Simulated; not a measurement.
# V2O5: structure and electronic properties, part 3 of 4

Aim: for V2O5, find the equilibrium cell and compute bands, density of states and charges.

DFT PBE+U+D3(BJ), scalar-relativistic, plane waves, PAW.

### 4 Relaxing cell and atoms

The input, input.yaml:

```yaml
crystal:
  lattice:
    - [11.530702623, 0.0, 0.0]
    - [0.0, 4.4051502454, 0.0]
    - [0.0, 0.0, 3.5733655103]
  atoms:
    - { symbol: V, position: [0.1487951472, 0.1144980622, -0.0499674902] }
    - { symbol: V, position: [0.3512048528, 0.8855019378, 0.4500325098] }
    - { symbol: V, position: [0.8512048528, 0.1144980622, -0.0499674902] }
    - { symbol: V, position: [0.6487951472, 0.8855019378, 0.4500325098] }
    - { symbol: O, position: [0.0, 0.0031957893, 0.9500032736] }
    - { symbol: O, position: [0.5, 0.9968042107, 0.4500032736] }
    - { symbol: O, position: [0.14582967, 0.4742293688, 0.9499797446] }
    - { symbol: O, position: [0.35417033, 0.5257706312, 0.4499797446] }
    - { symbol: O, position: [0.85417033, 0.4742293688, 0.9499797446] }
    - { symbol: O, position: [0.64582967, 0.5257706312, 0.4499797446] }
    - { symbol: O, position: [0.181311313, 0.0060608394, 0.4499861088] }
    - { symbol: O, position: [0.318688687, 0.9939391606, 0.9499861088] }
    - { symbol: O, position: [0.818688687, 0.0060608394, 0.4499861088] }
    - { symbol: O, position: [0.681311313, 0.9939391606, 0.9499861088] }
basis:
  ecutwfc: 420
kpoints:
  mp_grid: { grid: [4, 6, 8] }
hamiltonian:
  xc: pbe
  dispersion: d3bj
  hubbard: { sites: [{ species: V, l: d, u_eff: 3.25 }] }
scf:
  occupations: { method: gaussian, width: 0.02 }
output:
  forces: true
  stress: true
  eigenvalues: true
relax:
  adjacent_minimum: "off"
  f_tol: 0.005
  max_steps: 80
  cell: { stress_tol: 0.05 }
```

On the command line:

```
dft run input.yaml --threads 4 --pin off --max-ram 10240MiB --backend cpu --events-out ev --progress --plain --runs-dir out
```

The program printed:

```text
Warning: RAYON_NUM_THREADS=4 ignored (pool sized by the plan → 4); use --threads N
V: projections on atomic orbitals take those of the free atom [Ne] 3s2 3p6 3d3 4s2, of charge +0.00 (hamiltonian.pseudopotentials.projection_atoms); the dataset's partial waves leave at most 5.8e-7 of an orbital's norm unspanned inside its sphere
O: projections on atomic orbitals take those of the free atom [He] 2s2 2p4, of charge +0.00 (hamiltonian.pseudopotentials.projection_atoms); the dataset's partial waves leave at most 1.9e-8 of an orbital's norm unspanned inside its sphere
Engine: dft, x86_64-unknown-linux-gnu
Pseudopotentials: kind: paw
Pseudopotential: V, paw, valence charge 13, recommended cutoff 420 eV (normal), V.paw
Pseudopotential: O, paw, valence charge 6, recommended cutoff 420 eV (normal), O.paw
Functional definition: PBE
  parameter kappa = 0.804
  parameter beta = 0.06672455060314922
  exchange = pbe_x(kappa = kappa, mu = beta*pi^2/3)
  correlation = pbe_c(beta = beta)
Crystal: 14 atoms, lattice volume = 181.507 Å³
Basis set: ecut = 420 eV, 3535 PW (Γ), exchange–correlation on 160×60×48 points (8 copies of the dense FFT grid, shifted against one another)
Bands: 70, of which v1, the nominal top of the filled ones, is band 56 counted from 1 (55 counted from 0)
Symmetry: 4 space group operations
Space group: Pmn21 (ITA 31), of the structure as read, at distance tolerance 5.7e-5 Å
k-points: 60 of 192 (time reversal used)
Non-local potential: V, projectors of the file, l = 0: 3, l = 1: 2, l = 2: 3, l = 3: 1
Non-local potential: O, projectors of the file, l = 0: 2, l = 1: 2, l = 2: 1
PAW form: soft (Blöchl's): semilocal exchange-correlation on the pseudo side does not see the compensation charge
PAW one-centre angular grid: V, 590 points (default); XC on 64 Gauss nodes
PAW one-centre angular grid: O, 110 points (default); XC on 64 Gauss nodes
Initial density: superposition of atomic densities (chi_scale 0.1, normalization cell, long waves of neutral atoms under a Hubbard term (reshape's long-wave potential 0.06 eV rms, cloud 2.19 Å wide))
Initial wavefunctions: pseudopotential atomic-orbital guess
Functional: x = pbe(κ = 0.804, μ = 0.2195149727645171), c = pbe(β = 0.06672455060314922)
SCF iter   1: F=—  HF=-17322.390414 eV  |F-HF|=—  |Δ(HF+E_count)|=         —  Δρ=8.12e-2  dr2=1.48e1  ethr=3.10e-3  ⟨swp⟩=5.2  Hψ=13673  notcnv=0  defer=105
preconditioner: auto → Resta (q_TF=auto, 2.517 Å⁻¹)  ε∞=7.8  [insulator: Δε(μ)=1.762 eV  Ē_g=9.475 eV  σ=0.020 eV  W_gap=1.00  n_scr=56 (ndim 8)  ℏωp=24.7 eV  f_vac=0.085  D(μ)=0.00/eV (n_scr^D=0)  ε∞_Penn≈7.8]
SCF iter   2: F=—  HF=-17320.473438 eV  |F-HF|=—  |Δ(HF+E_count)|=    1.92e0  Δρ=5.94e-2  dr2=5.64e0  ethr=3.10e-3  ⟨swp⟩=2.0  Hψ=7649  notcnv=0  defer=426
SCF iter   3: F=—  HF=-17319.988312 eV  |F-HF|=—  |Δ(HF+E_count)|=   4.85e-1  Δρ=4.23e-2  dr2=4.21e0  ethr=3.10e-3  ⟨swp⟩=2.0  Hψ=7285  notcnv=0  defer=457
SCF iter   4: F=—  HF=-17319.573840 eV  |F-HF|=—  |Δ(HF+E_count)|=   4.14e-1  Δρ=1.75e-2  dr2=5.52e-1  ethr=3.10e-3  ⟨swp⟩=2.0  Hψ=5914  notcnv=0  defer=457
SCF iter   5: F=—  HF=-17319.533249 eV  |F-HF|=—  |Δ(HF+E_count)|=   4.06e-2  Δρ=7.06e-3  dr2=8.01e-2  ethr=4.93e-4  ⟨swp⟩=3.1  Hψ=7411  notcnv=0  defer=435
SCF iter   6: F=—  HF=-17319.565653 eV  |F-HF|=—  |Δ(HF+E_count)|=   3.24e-2  Δρ=2.91e-3  dr2=1.81e-2  ethr=7.16e-5  ⟨swp⟩=2.0  Hψ=6040  notcnv=0  defer=435
SCF iter   7: F=—  HF=-17319.573363 eV  |F-HF|=—  |Δ(HF+E_count)|=   7.71e-3  Δρ=1.88e-3  dr2=8.75e-3  ethr=1.62e-5  ⟨swp⟩=2.1  Hψ=6379  notcnv=0  defer=435
SCF iter   8: F=—  HF=-17319.577688 eV  |F-HF|=—  |Δ(HF+E_count)|=   4.32e-3  Δρ=6.99e-4  dr2=1.29e-3  ethr=7.81e-6  ⟨swp⟩=2.0  Hψ=5814  notcnv=0  defer=435
SCF iter   9: F=—  HF=-17319.579204 eV  |F-HF|=—  |Δ(HF+E_count)|=   1.52e-3  Δρ=2.53e-4  dr2=1.48e-4  ethr=1.15e-6  ⟨swp⟩=2.0  Hψ=5661  notcnv=0  defer=435
SCF iter  10: F=—  HF=-17319.579278 eV  |F-HF|=—  |Δ(HF+E_count)|=   7.48e-5  Δρ=1.02e-4  dr2=2.49e-5  ethr=1.32e-7  ⟨swp⟩=2.0  Hψ=4963  notcnv=0  defer=435
SCF iter  11: F=—  HF=-17319.579281 eV  |F-HF|=—  |Δ(HF+E_count)|=   2.87e-6  Δρ=3.63e-5  dr2=2.53e-6  ethr=2.23e-8  ⟨swp⟩=2.1  Hψ=5929  notcnv=0  defer=435
SCF iter  12: F=—  HF=-17319.579281 eV  |F-HF|=—  |Δ(HF+E_count)|=   3.50e-8  Δρ=1.07e-5  dr2=2.58e-7  ethr=2.26e-9  ⟨swp⟩=2.0  Hψ=5236  notcnv=0  defer=435
SCF iter  13: F=—  HF=-17319.579281 eV  |F-HF|=—  |Δ(HF+E_count)|=   1.18e-7  Δρ=1.65e-5  dr2=4.95e-7  ethr=8.93e-11  ⟨swp⟩=11.0  Hψ=17948  notcnv=0
SCF iter  14: F=-17319.579281 eV  HF=-17319.579281 eV  |F-HF|=3.82e-8  |Δ(HF+E_count)|=   4.38e-8  Δρ=5.30e-6  dr2=5.25e-8  ethr=8.93e-11  ⟨swp⟩=2.7  Hψ=13085  notcnv=0
SCF 1 converged in 14 iterations: F = -17319.579281 eV  dr2 = 5.25e-8
relax step   1: F+E_penalty+E_count = -17319.57928127 eV  Δ(F+E_penalty+E_count) = +0.000e0 eV  max|allowed force component| = 1.662e-2 eV/Å  Δτ_max = 0.0000 Å  P = +0.078 GPa  Ω = 181.507 Å³  (14 SCF iters, dr2 threshold 1.00e-7 eV, accepted)
Crystal: 14 atoms, lattice volume = 182.039 Å³
Basis set: ecut = 420 eV, 3543 PW (Γ), exchange–correlation on 160×60×48 points (8 copies of the dense FFT grid, shifted against one another)
Initial density: handed on by an earlier stage of this run
Initial wavefunctions: those handed on with the density
iter 1 solved again at ethr=4.08e-6 eV; its pass at ethr=3.10e-3 eV (dr2=4.57e-3 eV) is discarded
SCF iter   1: F=—  HF=-17319.577974 eV  |F-HF|=—  |Δ(HF+E_count)|=         —  Δρ=1.68e-3  dr2=4.43e-3  ethr=4.08e-6  ⟨swp⟩=2.5  Hψ=15953  notcnv=0
preconditioner: auto → Resta (q_TF=auto, 2.516 Å⁻¹)  ε∞=7.6  [insulator: Δε(μ)=2.220 eV  Ē_g=9.584 eV  σ=0.020 eV  W_gap=1.00  n_scr=56 (ndim 8)  ℏωp=24.6 eV  f_vac=0.165  D(μ)=0.00/eV (n_scr^D=0)  ε∞_Penn≈7.6]
SCF iter   2: F=—  HF=-17319.577945 eV  |F-HF|=—  |Δ(HF+E_count)|=   2.94e-5  Δρ=1.60e-3  dr2=4.61e-3  ethr=3.95e-6  ⟨swp⟩=2.0  Hψ=7083  notcnv=0
SCF iter   3: F=—  HF=-17319.577434 eV  |F-HF|=—  |Δ(HF+E_count)|=   5.11e-4  Δρ=4.59e-4  dr2=1.49e-4  ethr=3.95e-6  ⟨swp⟩=2.0  Hψ=6676  notcnv=0
SCF iter   4: F=—  HF=-17319.577436 eV  |F-HF|=—  |Δ(HF+E_count)|=   1.92e-6  Δρ=1.95e-4  dr2=4.62e-5  ethr=1.33e-7  ⟨swp⟩=2.0  Hψ=6155  notcnv=0
SCF iter   5: F=—  HF=-17319.577423 eV  |F-HF|=—  |Δ(HF+E_count)|=   1.29e-5  Δρ=4.51e-5  dr2=3.48e-6  ethr=4.13e-8  ⟨swp⟩=2.0  Hψ=5797  notcnv=0
SCF iter   6: F=—  HF=-17319.577424 eV  |F-HF|=—  |Δ(HF+E_count)|=   6.53e-7  Δρ=1.36e-5  dr2=6.84e-7  ethr=3.11e-9  ⟨swp⟩=2.2  Hψ=6320  notcnv=0
SCF iter   7: F=—  HF=-17319.577424 eV  |F-HF|=—  |Δ(HF+E_count)|=   1.30e-7  Δρ=1.52e-5  dr2=4.11e-7  ethr=6.11e-10  ⟨swp⟩=2.0  Hψ=6394  notcnv=0
SCF iter   8: F=—  HF=-17319.577424 eV  |F-HF|=—  |Δ(HF+E_count)|=   3.81e-8  Δρ=4.94e-6  dr2=5.49e-8  ethr=3.67e-10  ⟨swp⟩=2.0  Hψ=6382  notcnv=0
SCF iter   9: F=-17319.577424 eV  HF=-17319.577424 eV  |F-HF|=5.86e-10  |Δ(HF+E_count)|=   1.08e-8  Δρ=1.46e-6  dr2=5.11e-9  ethr=4.58e-11  ⟨swp⟩=4.8  Hψ=13406  notcnv=0
SCF 2 converged in 9 iterations: F = -17319.577424 eV  dr2 = 5.11e-9
relax step   2: F+E_penalty+E_count = -17319.57742380 eV  Δ(F+E_penalty+E_count) = +1.857e-3 eV  max|allowed force component| = 1.074e-2 eV/Å  Δτ_max = 0.0082 Å  P = -0.019 GPa  Ω = 182.039 Å³  energy of the carried Pulay correction = -2.240e-3 eV  (9 SCF iters, dr2 threshold 5.13e-8 eV, accepted)
Crystal: 14 atoms, lattice volume = 182.031 Å³
iter 1 solved again at ethr=1.15e-8 eV; its pass at ethr=3.10e-3 eV (dr2=1.29e-5 eV) is discarded
SCF iter   1: F=—  HF=-17319.577485 eV  |F-HF|=—  |Δ(HF+E_count)|=         —  Δρ=9.68e-5  dr2=1.28e-5  ethr=1.15e-8  ⟨swp⟩=2.0  Hψ=13529  notcnv=0
preconditioner: auto → Resta (q_TF=auto, 2.516 Å⁻¹)  ε∞=7.6  [insulator: Δε(μ)=2.229 eV  Ē_g=9.591 eV  σ=0.020 eV  W_gap=1.00  n_scr=56 (ndim 8)  ℏωp=24.6 eV  f_vac=0.165  D(μ)=0.00/eV (n_scr^D=0)  ε∞_Penn≈7.6]
SCF iter   2: F=—  HF=-17319.577480 eV  |F-HF|=—  |Δ(HF+E_count)|=   4.64e-6  Δρ=7.55e-5  dr2=8.54e-6  ethr=1.14e-8  ⟨swp⟩=2.0  Hψ=5992  notcnv=0
SCF iter   3: F=—  HF=-17319.577482 eV  |F-HF|=—  |Δ(HF+E_count)|=   1.95e-6  Δρ=3.72e-5  dr2=1.65e-6  ethr=7.62e-9  ⟨swp⟩=2.0  Hψ=5298  notcnv=0
SCF iter   4: F=—  HF=-17319.577482 eV  |F-HF|=—  |Δ(HF+E_count)|=   6.50e-8  Δρ=1.85e-5  dr2=5.31e-7  ethr=1.48e-9  ⟨swp⟩=2.0  Hψ=5814  notcnv=0
SCF iter   5: F=—  HF=-17319.577482 eV  |F-HF|=—  |Δ(HF+E_count)|=   6.44e-8  Δρ=4.08e-6  dr2=2.77e-8  ethr=4.74e-10  ⟨swp⟩=2.0  Hψ=5876  notcnv=0
SCF iter   6: F=—  HF=-17319.577482 eV  |F-HF|=—  |Δ(HF+E_count)|=   6.47e-9  Δρ=1.98e-6  dr2=7.83e-9  ethr=6.66e-12  ⟨swp⟩=7.3  Hψ=16201  notcnv=0
SCF iter   7: F=-17319.577482 eV  HF=-17319.577482 eV  |F-HF|=1.09e-11  |Δ(HF+E_count)|=  2.07e-10  Δρ=7.72e-7  dr2=1.28e-9  ethr=6.66e-12  ⟨swp⟩=4.3  Hψ=12723  notcnv=0
SCF 3 converged in 7 iterations: F = -17319.577482 eV  dr2 = 1.28e-9
relax step   3: F+E_penalty+E_count = -17319.57748210 eV  Δ(F+E_penalty+E_count) = -5.830e-5 eV  max|allowed force component| = 7.378e-3 eV/Å  Δτ_max = 0.0008 Å  P = -0.007 GPa  Ω = 182.031 Å³  energy of the carried Pulay correction = -2.206e-3 eV  (7 SCF iters, dr2 threshold 7.46e-9 eV, accepted)
[... 12 lines left out ...]
relax step   4: F+E_penalty+E_count = -17319.57747954 eV  Δ(F+E_penalty+E_count) = +2.558e-6 eV  max|allowed force component| = 2.680e-3 eV/Å  Δτ_max = 0.0009 Å  P = +0.003 GPa  Ω = 182.036 Å³  energy of the carried Pulay correction = -2.226e-3 eV  (7 SCF iters, dr2 threshold 3.40e-9 eV, accepted)
Initial wavefunctions: pseudopotential atomic-orbital guess (no wavefunctions were taken with the density)
iter 1 solved again at ethr=7.36e-8 eV; its pass at ethr=3.10e-3 eV (dr2=8.24e-5 eV) is discarded
SCF iter   1: F=—  HF=-17319.579679 eV  |F-HF|=—  |Δ(HF+E_count)|=         —  Δρ=5.39e-5  dr2=3.33e-7  ethr=7.36e-8  ⟨swp⟩=3.5  Hψ=26056  notcnv=0
preconditioner: auto → Resta (q_TF=auto, 2.516 Å⁻¹)  ε∞=7.6  [insulator: Δε(μ)=2.232 eV  Ē_g=9.592 eV  σ=0.020 eV  W_gap=1.00  n_scr=56 (ndim 8)  ℏωp=24.6 eV  f_vac=0.164  D(μ)=0.00/eV (n_scr^D=0)  ε∞_Penn≈7.6]
SCF iter   2: F=—  HF=-17319.579781 eV  |F-HF|=—  |Δ(HF+E_count)|=   1.02e-4  Δρ=2.83e-5  dr2=2.59e-7  ethr=2.98e-10  ⟨swp⟩=2.0  Hψ=7049  notcnv=0
SCF iter   3: F=—  HF=-17319.579809 eV  |F-HF|=—  |Δ(HF+E_count)|=   2.80e-5  Δρ=1.74e-5  dr2=3.16e-7  ethr=2.31e-10  ⟨swp⟩=2.1  Hψ=6000  notcnv=0
SCF iter   4: F=—  HF=-17319.579815 eV  |F-HF|=—  |Δ(HF+E_count)|=   5.96e-6  Δρ=2.08e-6  dr2=1.72e-9  ethr=2.31e-10  ⟨swp⟩=2.0  Hψ=5124  notcnv=0
SCF iter   5: F=—  HF=-17319.579815 eV  |F-HF|=—  |Δ(HF+E_count)|=   1.11e-7  Δρ=4.43e-7  dr2=3.12e-10  ethr=1.54e-12  ⟨swp⟩=2.0  Hψ=7320  notcnv=0
SCF iter   6: F=-17319.579815 eV  HF=-17319.579815 eV  |F-HF|=3.27e-10  |Δ(HF+E_count)|=  1.46e-11  Δρ=2.24e-7  dr2=1.23e-10  ethr=1.00e-12  ⟨swp⟩=4.0  Hψ=13179  notcnv=0
SCF 5 converged in 6 iterations: F = -17319.579815 eV  dr2 = 1.23e-10
relax step   5: F+E_penalty+E_count = -17319.57981474 eV  Δ(F+E_penalty+E_count) = -2.335e-3 eV  max|allowed force component| = 2.725e-3 eV/Å  Δτ_max = 0.0000 Å  P = +0.026 GPa  Ω = 182.036 Å³  stress off target by 4.99e-2 GPa  SCF on the basis re-selected at this cell (its energy is not comparable with the rows above)  (6 SCF iters)
basis re-selected at this cell: Δ(F+E_penalty+E_count) = -2.335e-3 eV, ΔP = +0.023 GPa vs the last step (what re-selecting the basis moved, of the pressure what is left beyond the Pulay correction that the steps carried, after the strain that the cell walked since its last selection, with what the two solves' SCF thresholds leave and, on support functions, any second-order correction that the steps lacked; it is no measure of the basis error at this ecutwfc). This SCF's stress stands 4.99e-2 GPa from its target on what of the cell is left free (relax.cell.stress_tol is 5.00e-2 GPa) and its largest allowed force component is 2.72e-3 eV/Å (relax.f_tol is 5.00e-3 eV/Å): within both
SCF converged after 6 iterations
Free energy (F): -17319.579815 eV
Harris-Foulkes:  -17319.579815 eV  (|F-HF|=3.27e-10)
Internal energy: -17319.579815 eV  (E = F + TS)
E sigma→0 (E₀):  -17319.579815 eV
Fermi energy:    5.232911 eV
--- Per-component energies (eV) ---
  E_band       = -1440.841021
  E_kinetic    = 3084.477884
  E_local      = -11285.987539  (includes V_loc(G=0)·N_el)
  E_nonlocal   = 270.591580
  E_hartree    = 4599.618598
  E_xc         = -1255.144498
  E_vxc        = -1596.206864  (∫ρ·V_xc dr)
  E_hubbard    = 13.854864  (on-site DFT+U / exact-exchange correction)
  E_vhub       = 7.018435  (the Hubbard potential's part of the band-sum identity)
  E_paw        = -6013.620717  (= ΣΔE_a)
  E_vpaw       = -1119.997494  (= ΣTr[D̂ρ^β])
  E_aug_tail   = 0.025069  (compensation charges beyond the density's cutoff)
  E_ewald      = -6731.155822
  E_disp       = -2.239234  (pairwise vdW)
  E_smearing   = -0.000000  (= −TS)
  E_closure    = -0.000000  (closes the sum)
  Σ components = -17319.579815   (vs F -17319.579815, Δ=0.00e0)
--- Forces (eV/Å), atoms counted from 1 ---
  atom   1  V      0.00272489     0.00164441    -0.00059011
  atom   2  V     -0.00272489    -0.00164441    -0.00059011
  atom   3  V     -0.00272489     0.00164441    -0.00059011
  atom   4  V      0.00272489    -0.00164441    -0.00059011
  atom   5  O      0.00000000    -0.00117979     0.00017739
  atom   6  O      0.00000000     0.00117979     0.00017739
  atom   7  O     -0.00002442    -0.00056498    -0.00000813
  atom   8  O      0.00002442     0.00056498    -0.00000813
  atom   9  O      0.00002442    -0.00056498    -0.00000813
  atom  10  O     -0.00002442     0.00056498    -0.00000813
  atom  11  O     -0.00090891    -0.00079482     0.00050679
  atom  12  O      0.00090891     0.00079482     0.00050679
  atom  13  O      0.00090891    -0.00079482     0.00050679
  atom  14  O     -0.00090891     0.00079482     0.00050679
  max |Σ_I F_I| component: 1.11e-5 eV/Å
--- Stress (GPa, compression-positive) ---
        0.011805       0.000000       0.000000
        0.000000       0.049878       0.000000
        0.000000       0.000000       0.015991
  P = ⅓ Tr σ = 0.0259 GPa (0.259 kbar)
--- Band table (eV; the first three rows and the last of 60) ---
  k-point 0: bands = ["-60.4140", "-60.4122", "-60.4025", "-60.4004", "-34.3677", "-34.3635", "-34.3564", "-34.3505", "-34.3235", "-34.2770", "-34.2462", "-34.2305", "-34.2281", "-34.2007", "-34.1939", "-34.1915", "-13.4734", "-13.3438", "-12.3592", "-12.2127", "-12.0996", "-12.0635", "-11.7722", "-11.7521", "-11.6185", "-11.5815", "-0.1933", "-0.1860", "-0.1566", "-0.0347", "0.0599", "0.5543", "1.1971", "1.2656", "1.4581", "1.5102", "1.8184", "1.8756", "1.9211", "1.9930", "2.0003", "2.1126", "2.1869", "2.3147", "2.3806", "2.5052", "2.5105", "2.6047", "2.6474", "3.0591", "3.1273", "3.1356", "3.2550", "3.4020", "3.4884", "3.5429", "6.3488", "6.4291", "7.4981", "7.6167", "7.6210", "7.6593", "7.8501", "8.1057", "8.2634", "8.6462", "8.6815", "8.8283", "8.9471", "9.0281"]
  k-point 1: bands = ["-60.4133", "-60.4115", "-60.4027", "-60.4007", "-34.3666", "-34.3626", "-34.3558", "-34.3501", "-34.3231", "-34.2776", "-34.2596", "-34.2406", "-34.2268", "-34.2006", "-34.1976", "-34.1968", "-13.3794", "-13.2482", "-12.3194", "-12.1759", "-12.1002", "-12.0553", "-11.7616", "-11.7411", "-11.6295", "-11.5863", "-0.4188", "-0.3997", "-0.1065", "0.0196", "0.1406", "0.6100", "1.2951", "1.3174", "1.4536", "1.4831", "1.4833", "1.5278", "1.9495", "2.0569", "2.0962", "2.1554", "2.1869", "2.2358", "2.3122", "2.3371", "2.4333", "2.6102", "2.7394", "2.9620", "2.9966", "3.3138", "3.3520", "3.4920", "3.5450", "3.6189", "6.4261", "6.5351", "7.4766", "7.5319", "7.6683", "7.7743", "7.7833", "8.1173", "8.1294", "8.1753", "8.2230", "8.4193", "8.9235", "8.9589"]
  k-point 2: bands = ["-60.4112", "-60.4095", "-60.4031", "-60.4014", "-34.3637", "-34.3605", "-34.3544", "-34.3495", "-34.3225", "-34.2843", "-34.2812", "-34.2646", "-34.2262", "-34.2155", "-34.2068", "-34.1968", "-13.1258", "-12.9895", "-12.2390", "-12.1076", "-12.1074", "-12.0369", "-11.7359", "-11.7129", "-11.6619", "-11.6018", "-0.6832", "-0.6776", "0.0064", "0.1415", "0.1890", "0.7801", "0.8988", "0.9803", "1.2675", "1.3779", "1.4352", "1.4358", "1.9235", "2.0373", "2.0549", "2.1089", "2.1245", "2.1987", "2.2115", "2.2911", "2.3401", "2.5761", "2.6027", "2.7350", "3.0441", "3.4188", "3.4286", "3.4574", "3.7365", "3.7507", "6.5816", "6.7599", "7.4118", "7.4125", "7.4695", "7.6915", "7.7198", "7.8236", "7.9764", "8.0471", "8.1543", "8.2294", "8.7214", "8.9103"]
  k-point 59: bands = ["-60.4060", "-60.4060", "-60.4045", "-60.4045", "-34.3586", "-34.3586", "-34.3567", "-34.3567", "-34.3189", "-34.3189", "-34.2945", "-34.2945", "-34.2300", "-34.2300", "-34.2081", "-34.2081", "-12.3929", "-12.3929", "-12.2941", "-12.2941", "-11.9908", "-11.9908", "-11.6462", "-11.6462", "-11.6093", "-11.6093", "-0.4284", "-0.4284", "-0.2873", "-0.2873", "0.0427", "0.0427", "0.4986", "0.4986", "0.6004", "0.6004", "0.6121", "0.6121", "1.1109", "1.1109", "1.3603", "1.3603", "1.4918", "1.4918", "2.0952", "2.0952", "2.5027", "2.5027", "3.3905", "3.3905", "3.7191", "3.7191", "4.0900", "4.0900", "4.1001", "4.1001", "6.8478", "6.8478", "7.3805", "7.3805", "7.7934", "7.7934", "7.9364", "7.9364", "8.1168", "8.1168", "8.3589", "8.3589", "9.3015", "9.3015"]
Occupation matrices written to <dir>
--- Relaxed structure (4 steps of the walk, 4 accepted, 1 SCFs on fresh bases) ---
  F+E_penalty+E_count = -17319.57981474 eV   max|allowed force component| = 2.725e-3 eV/Å   (the final SCF, on the basis selected at the relaxed cell)
  cell:  # Å, volume = 182.0357 Å³
    - [11.532270484630212, 0.0, 0.0]
    - [0.0, 4.417362968585827, 0.0]
    - [0.0, 0.0, 3.5733751397898446]
  atoms:
    - { symbol: V, position: [0.14868433763511654, 0.11359431675639234, -0.049989353905883376] }
    - { symbol: V, position: [0.3513156623648833, 0.8864056832436077, 0.45001064609411656] }
    - { symbol: V, position: [0.8513156623648834, 0.11359431675639234, -0.049989353905883376] }
    - { symbol: V, position: [0.6486843376351166, 0.8864056832436077, 0.45001064609411656] }
    - { symbol: O, position: [0.0, 0.002038540710291063, 0.9499758705094341] }
    - { symbol: O, position: [0.5, 0.9979614592897091, 0.44997587050943416] }
    - { symbol: O, position: [0.1455256598340991, 0.47230740442355135, 0.9500089161053831] }
    - { symbol: O, position: [0.3544743401659008, 0.5276925955764487, 0.45000891610538307] }
    - { symbol: O, position: [0.854474340165901, 0.47230740442355135, 0.9500089161053831] }
    - { symbol: O, position: [0.645525659834099, 0.5276925955764487, 0.45000891610538307] }
    - { symbol: O, position: [0.18137860983132081, 0.005383142110866504, 0.4499925025457832] }
    - { symbol: O, position: [0.3186213901686792, 0.9946168578891335, 0.9499925025457832] }
    - { symbol: O, position: [0.818621390168679, 0.005383142110866504, 0.4499925025457832] }
    - { symbol: O, position: [0.6813786098313209, 0.9946168578891335, 0.9499925025457832] }
```

It took 4.1 min on 4 threads of Intel Xeon at 2.50GHz (Skylake/Cascade Lake), shared host; peak memory 1.2 GiB.

The steps of the relaxation:

| step | energy from step 1 (eV/cell) | largest force component (eV/Å) | pressure (GPa) | volume (Å³) |
| --- | --- | --- | --- | --- |
| 1 | 0.0000 | 0.0166 | 0.08 | 181.51 |
| 2 | 0.0019 | 0.0107 | -0.02 | 182.04 |
| 3 | 0.0018 | 0.0074 | -0.01 | 182.03 |
| 4 | 0.0018 | 0.0027 | 0.00 | 182.04 |
| 5 | -0.0005 | 0.0027 | 0.03 | 182.04 |

Step 1 is the start. Step 5 repeats the geometry before it on a plane-wave basis chosen anew for that cell, so its energy need not be comparable with the rows above.

|  | before | after | change |
| --- | --- | --- | --- |
| a (Å) | 11.531 | 11.532 | 0.0 % |
| b (Å) | 4.405 | 4.417 | +0.3 % |
| c (Å) | 3.573 | 3.573 | 0.0 % |
| volume (Å³/atom) | 12.96 | 13.00 | +0.3 % |
| shortest distance (Å) | 1.585 | 1.585 | 0.0 % |
| space group (0.01 Å) | Pmmn | Pmmn | same |

(Part 3 of 4 ends here.)
